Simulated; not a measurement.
# KI: optics and band edges, part 3 of 3

Aim: levels on a fine mesh, and what follows from them: optical spectra of independent particles, band edges or the Fermi surface. Runs: cell and atoms relaxed (PAW); reference run (PAW); unstrained (PAW); all lengths changed by -0.5 % (PAW); all lengths changed by +0.5 % (PAW); z strained by -0.5 %, x and y held (PAW); z strained by +0.5 %, x and y held (PAW); equal xy, yz and zx engineering shears of -0.5 % (PAW); equal xy, yz and zx engineering shears of +0.5 % (PAW); atom 1 moved by (0.010, 0.010, 0.010) Å (PAW); atom 1 moved by (-0.010, -0.010, -0.010) Å (PAW).

DFT r²SCAN.

## (9) Z strained by +0.5 %, x and y held, PAW

File input.yaml:

```yaml
crystal:
  lattice:
    - [0.0, 3.54596224948, 3.56369206072]
    - [3.54596224948, 0.0, 3.56369206072]
    - [3.54596224948, 3.54596224948, 0.0]
  atoms:
    - { symbol: K, position: [0.0, 0.0, 0.0] }
    - { symbol: I, position: [0.5, 0.5, 0.5] }
kpoints:
  mp_grid: { grid: [6, 6, 6] }
scf:
  occupations: { method: fixed }
  convergence: { dr2_threshold: 1.0e-10 }
hamiltonian:
  xc: r2scan
  pseudopotentials: { kind: paw }
output:
  forces: true
  stress: true
  eigenstates:
    kpoints:
      - [0.0, 0.0, 0.0]
      - [-0.5, 0.0, -0.5]
      - [0.0, -0.5, -0.5]
      - [-0.5, -0.5, 0.0]
      - [-0.5, 0.0, 0.0]
      - [0.0, -0.5, 0.0]
      - [0.0, 0.0, -0.5]
      - [-0.5, -0.5, -0.5]
  eigenvalues: true
```

Command:

```bash
$ dft run input.yaml --threads 1 --pin off --max-ram 3072MiB --backend cpu --events-out ev --progress --plain --runs-dir out
```

The program printed, cut to the lines that bear on the results:

```text
[...]
Pseudopotentials: kind: paw
Pseudopotential: K, paw, valence charge 9, recommended cutoff 500 eV (meta_gga), K.paw
Pseudopotential: I, paw, valence charge 17, recommended cutoff 500 eV (meta_gga), I.paw
Functional definition: r2SCAN
[...]
Crystal: 2 atoms, lattice volume = 89.619 Å³
Basis set: ecut = 500 eV, 2245 PW (Γ), exchange–correlation on 160×160×160 points (64 copies of the dense FFT grid, shifted against one another)
[...]
--- Stress (GPa, compression-positive) ---
       -0.013957       0.000000       0.000000
        0.000000      -0.013957       0.000000
        0.000000       0.000000      -0.143783
  P = ⅓ Tr σ = -0.0572 GPa (-0.572 kbar)
--- Band table (eV; the first three rows and the last of 30) ---
  k-point 0: bands = ["-41.7809", "-41.7808", "-41.7772", "-41.7772", "-41.7771", "-27.8124", "-10.5259", "-10.5255", "-10.5255", "-8.9824", "1.7986", "1.7998", "1.7998", "6.3689", "8.8485", "8.8781", "8.8781"]
[...]
```

Wall time 9.6 s (1 thread of Intel Xeon Platinum 8259CL at 2.50GHz (Skylake/Cascade Lake), shared host); peak memory 0.7 GiB.

Gap on the 6×6×6 mesh: 4.5691 eV.

## (10) Equal xy, yz and zx engineering shears of -0.5 %, PAW

input.yaml: that of step 9 with these lines changed.

```diff
@@ -2,5 +2,5 @@
   lattice:
-    - [0.0, 3.54596224948, 3.56369206072]
-    - [3.54596224948, 0.0, 3.56369206072]
-    - [3.54596224948, 3.54596224948, 0.0]
+    - [-0.01772981125, 3.53709734385, 3.53709734385]
+    - [3.53709734385, -0.01772981125, 3.53709734385]
+    - [3.53709734385, 3.53709734385, -0.01772981125]
   atoms:
@@ -29,2 +29,4 @@
       - [-0.5, -0.5, -0.5]
-  eigenvalues: true
+relax:
+  f_tol: 0.002
+  max_steps: 30
```

Command:

```bash
$ dft run input.yaml --threads 1 --pin off --max-ram 3072MiB --backend cpu --events-out ev --progress --plain --runs-dir out
```

The program printed, cut to the lines that bear on the results:

```text
[...]
[... 4 set-up lines as earlier in the session ...]
[...]
Crystal: 2 atoms, lattice volume = 89.171 Å³
Basis set: ecut = 500 eV, 2241 PW (Γ), exchange–correlation on 160×160×160 points (64 copies of the dense FFT grid, shifted against one another)
[...]
  k-point 0: bands = ["-41.7454", "-41.7454", "-41.7419", "-41.7419", "-41.7412", "-27.7650", "-10.4795", "-10.4785", "-10.4785", "-8.9511", "1.8317", "1.8317", "1.8512", "6.4202", "8.8855", "8.8855", "8.9439"]
[...]
--- Relaxed structure (1 steps of the walk, 1 accepted, 0 SCFs on fresh bases) ---
  F+E_penalty+E_count = -9073.92136607 eV   max|allowed force component| = 7.152e-29 eV/Å
  atoms:
    - { symbol: K, position: [0.0, 0.0, 0.0] }
    - { symbol: I, position: [0.5000000000000002, 0.5000000000000002, 0.5000000000000002] }
```

It took 21 s on 1 thread of Intel Xeon Platinum 8259CL at 2.50GHz (Skylake/Cascade Lake), shared host; peak memory 0.73 GiB.

Gap on the 6×6×6 mesh: 4.5689 eV.

## (11) Equal xy, yz and zx engineering shears of +0.5 %, PAW

input.yaml: that of step 10 with these lines changed.

```diff
@@ -2,5 +2,5 @@
   lattice:
-    - [-0.01772981125, 3.53709734385, 3.53709734385]
-    - [3.53709734385, -0.01772981125, 3.53709734385]
-    - [3.53709734385, 3.53709734385, -0.01772981125]
+    - [0.01772981125, 3.5548271551, 3.5548271551]
+    - [3.5548271551, 0.01772981125, 3.5548271551]
+    - [3.5548271551, 3.5548271551, 0.01772981125]
   atoms:
```

Command:

```bash
$ dft run input.yaml --threads 1 --pin off --max-ram 3072MiB --backend cpu --events-out ev --progress --plain --runs-dir out
```

The program printed, cut to the lines that bear on the results:

```text
[...]
[... 4 set-up lines as earlier in the session ...]
[...]
Crystal: 2 atoms, lattice volume = 89.171 Å³
Basis set: ecut = 500 eV, 2241 PW (Γ), exchange–correlation on 160×160×160 points (64 copies of the dense FFT grid, shifted against one another)
[...]
  k-point 0: bands = ["-41.7454", "-41.7454", "-41.7421", "-41.7414", "-41.7414", "-27.7650", "-10.4791", "-10.4791", "-10.4781", "-8.9511", "1.8250", "1.8448", "1.8448", "6.4202", "8.8668", "8.9240", "8.9240"]
[...]
--- Relaxed structure (1 steps of the walk, 1 accepted, 0 SCFs on fresh bases) ---
  F+E_penalty+E_count = -9073.92136383 eV   max|allowed force component| = 6.732e-29 eV/Å
  atoms:
    - { symbol: K, position: [0.0, 0.0, 0.0] }
    - { symbol: I, position: [0.5000000000000001, 0.5000000000000001, 0.5000000000000001] }
```

It took 18 s on 1 thread of Intel Xeon Platinum 8259CL at 2.50GHz (Skylake/Cascade Lake), shared host; peak memory 0.74 GiB.

Gap on the 6×6×6 mesh: 4.5753 eV.

## (12) Atom 1 moved by (0.010, 0.010, 0.010) Å, PAW

File input.yaml:

```yaml
crystal:
  lattice:
    - [0.0, 3.54596224948, 3.54596224948]
    - [3.54596224948, 0.0, 3.54596224948]
    - [3.54596224948, 3.54596224948, 0.0]
  atoms:
    - { symbol: K, position: [0.001410054492, 0.001410054492, 0.001410054492] }
    - { symbol: I, position: [0.5, 0.5, 0.5] }
kpoints:
  mp_grid: { grid: [6, 6, 6] }
scf:
  occupations: { method: fixed }
  convergence: { dr2_threshold: 1.0e-10 }
hamiltonian:
  xc: r2scan
  pseudopotentials: { kind: paw }
output:
  forces: true
  stress: true
  eigenstates:
    kpoints:
      - [0.0, 0.0, 0.0]
      - [-0.5, 0.0, -0.5]
      - [0.0, -0.5, -0.5]
      - [-0.5, -0.5, 0.0]
      - [-0.5, 0.0, 0.0]
      - [0.0, -0.5, 0.0]
      - [0.0, 0.0, -0.5]
      - [-0.5, -0.5, -0.5]
  eigenvalues: true
```

Command:

```bash
$ dft run input.yaml --threads 1 --pin off --max-ram 3072MiB --backend cpu --events-out ev --progress --plain --runs-dir out
```

The program printed, cut to the lines that bear on the results:

```text
[...]
[... 4 set-up lines as earlier in the session ...]
[...]
Crystal: 2 atoms, lattice volume = 89.173 Å³
Basis set: ecut = 500 eV, 2229 PW (Γ), exchange–correlation on 160×160×160 points (64 copies of the dense FFT grid, shifted against one another)
[...]
--- Stress (GPa, compression-positive) ---
        0.004110      -0.000362      -0.000362
       -0.000362       0.004110      -0.000362
       -0.000362      -0.000362       0.004110
  P = ⅓ Tr σ = 0.0041 GPa (0.041 kbar)
--- Band table (eV; the first three rows and the last of 32) ---
  k-point 0: bands = ["-41.7456", "-41.7456", "-41.7419", "-41.7419", "-41.7419", "-27.7650", "-10.4789", "-10.4788", "-10.4788", "-8.9513", "1.8378", "1.8378", "1.8379", "6.4202", "8.9046", "8.9046", "8.9051"]
[...]
```

Run time: 17 s. Hardware: 1 thread of Intel Xeon Platinum 8259CL at 2.50GHz (Skylake/Cascade Lake), shared host; peak memory 0.69 GiB.

Gap on the 6×6×6 mesh: 4.5823 eV.

## (13) Atom 1 moved by (-0.010, -0.010, -0.010) Å, PAW

input.yaml: that of step 12 with these lines changed.

```diff
@@ -6,3 +6,3 @@
   atoms:
-    - { symbol: K, position: [0.001410054492, 0.001410054492, 0.001410054492] }
+    - { symbol: K, position: [-0.001410054492, -0.001410054492, -0.001410054492] }
     - { symbol: I, position: [0.5, 0.5, 0.5] }
```

Command:

```bash
$ dft run input.yaml --threads 1 --pin off --max-ram 3072MiB --backend cpu --events-out ev --progress --plain --runs-dir out
```

The program printed, cut to the lines that bear on the results:

```text
[...]
[... 4 set-up lines as earlier in the session ...]
[...]
Crystal: 2 atoms, lattice volume = 89.173 Å³
Basis set: ecut = 500 eV, 2229 PW (Γ), exchange–correlation on 160×160×160 points (64 copies of the dense FFT grid, shifted against one another)
[...]
--- Stress (GPa, compression-positive) ---
        0.004111      -0.000362      -0.000362
       -0.000362       0.004111      -0.000362
       -0.000362      -0.000362       0.004111
  P = ⅓ Tr σ = 0.0041 GPa (0.041 kbar)
--- Band table (eV; the first three rows and the last of 32) ---
  k-point 0: bands = ["-41.7456", "-41.7456", "-41.7419", "-41.7419", "-41.7419", "-27.7650", "-10.4789", "-10.4788", "-10.4788", "-8.9513", "1.8379", "1.8379", "1.8379", "6.4202", "8.9046", "8.9046", "8.9051"]
[...]
```

Wall time 16 s (1 thread of Intel Xeon Platinum 8259CL at 2.50GHz (Skylake/Cascade Lake), shared host); peak memory 0.7 GiB.

Gap on the 6×6×6 mesh: 4.5823 eV.

## (14) Side by side

| run | mesh | gap (eV) | direct gap (eV) | ε∞ (xx) |
| --- | --- | --- | --- | --- |
| reference run, PAW | 10×10×10 | 4.582 | 4.582 | 2.99 |

Deformation potentials: slopes of each set's centre against the top valence set, and in brackets the rate at which a degenerate set splits.

```tsv
point	side	bands	level (eV)	d/d ln V (eV)	d/d εzz (eV)	d/d shear (eV)	d/d move (eV/Å)
Γ	valence	3	0.00	0.00	0.00 (0.27)	0.00 (3.93)	0.00 (0.00)
Γ	conduction	1	4.58	-2.54	-2.54	0.00	0.00
X	valence	2	-0.37	0.57	0.04 (1.13)	0.00 (3.66)	0.00 (0.00)
X	conduction	1	5.40	1.60	1.23	0.00	0.00
X	valence	2	-0.37	0.57	1.63	0.00 (3.66)	0.00 (0.00)
X	conduction	1	5.40	1.60	2.35	0.00	0.00
L	valence	2	-0.33	0.82	0.82 (0.42)	-0.87 (3.00)	0.00 (0.01)
L	conduction	1	6.02	-1.13	-1.13	-0.66	0.00
L	valence	2	-0.33	0.82	0.82 (0.42)	2.60	0.00
L	conduction	1	6.02	-1.13	-1.13	1.97	0.00
```

## (15) Summary of results

What follows sums up all 3 parts.

```
                                    quantity             value
                                   gap (PAW)           4.58 eV
                            least direct gap           4.58 eV
                             ε∞ (xx, yy, zz)  2.99, 2.99, 2.99
           strongest local maximum of Im εxx            6.6 eV
volume deformation potential of the gap to Γ          -2.54 eV
```

The gap is 4.58 eV, direct. It is a Kohn-Sham gap, and the spectra are not shifted. Against the measured gap of KI, 6.32 eV (a printed reference work, monograph), the calculated 4.58 eV is off by -27.5 %. The calculation has no temperature and no spin-orbit coupling. The spectra hold no excitons and no local fields. The gap to Γ narrows as the cell expands, by 25 meV for each per cent of volume. Cautions: frozen-core PAW files fitted under PBE, their cores solved anew for the functional of the run; no spin-orbit coupling on heavy atoms; semilocal gaps are low, and what follows the gap (onsets, screening, light masses) shifts with it.
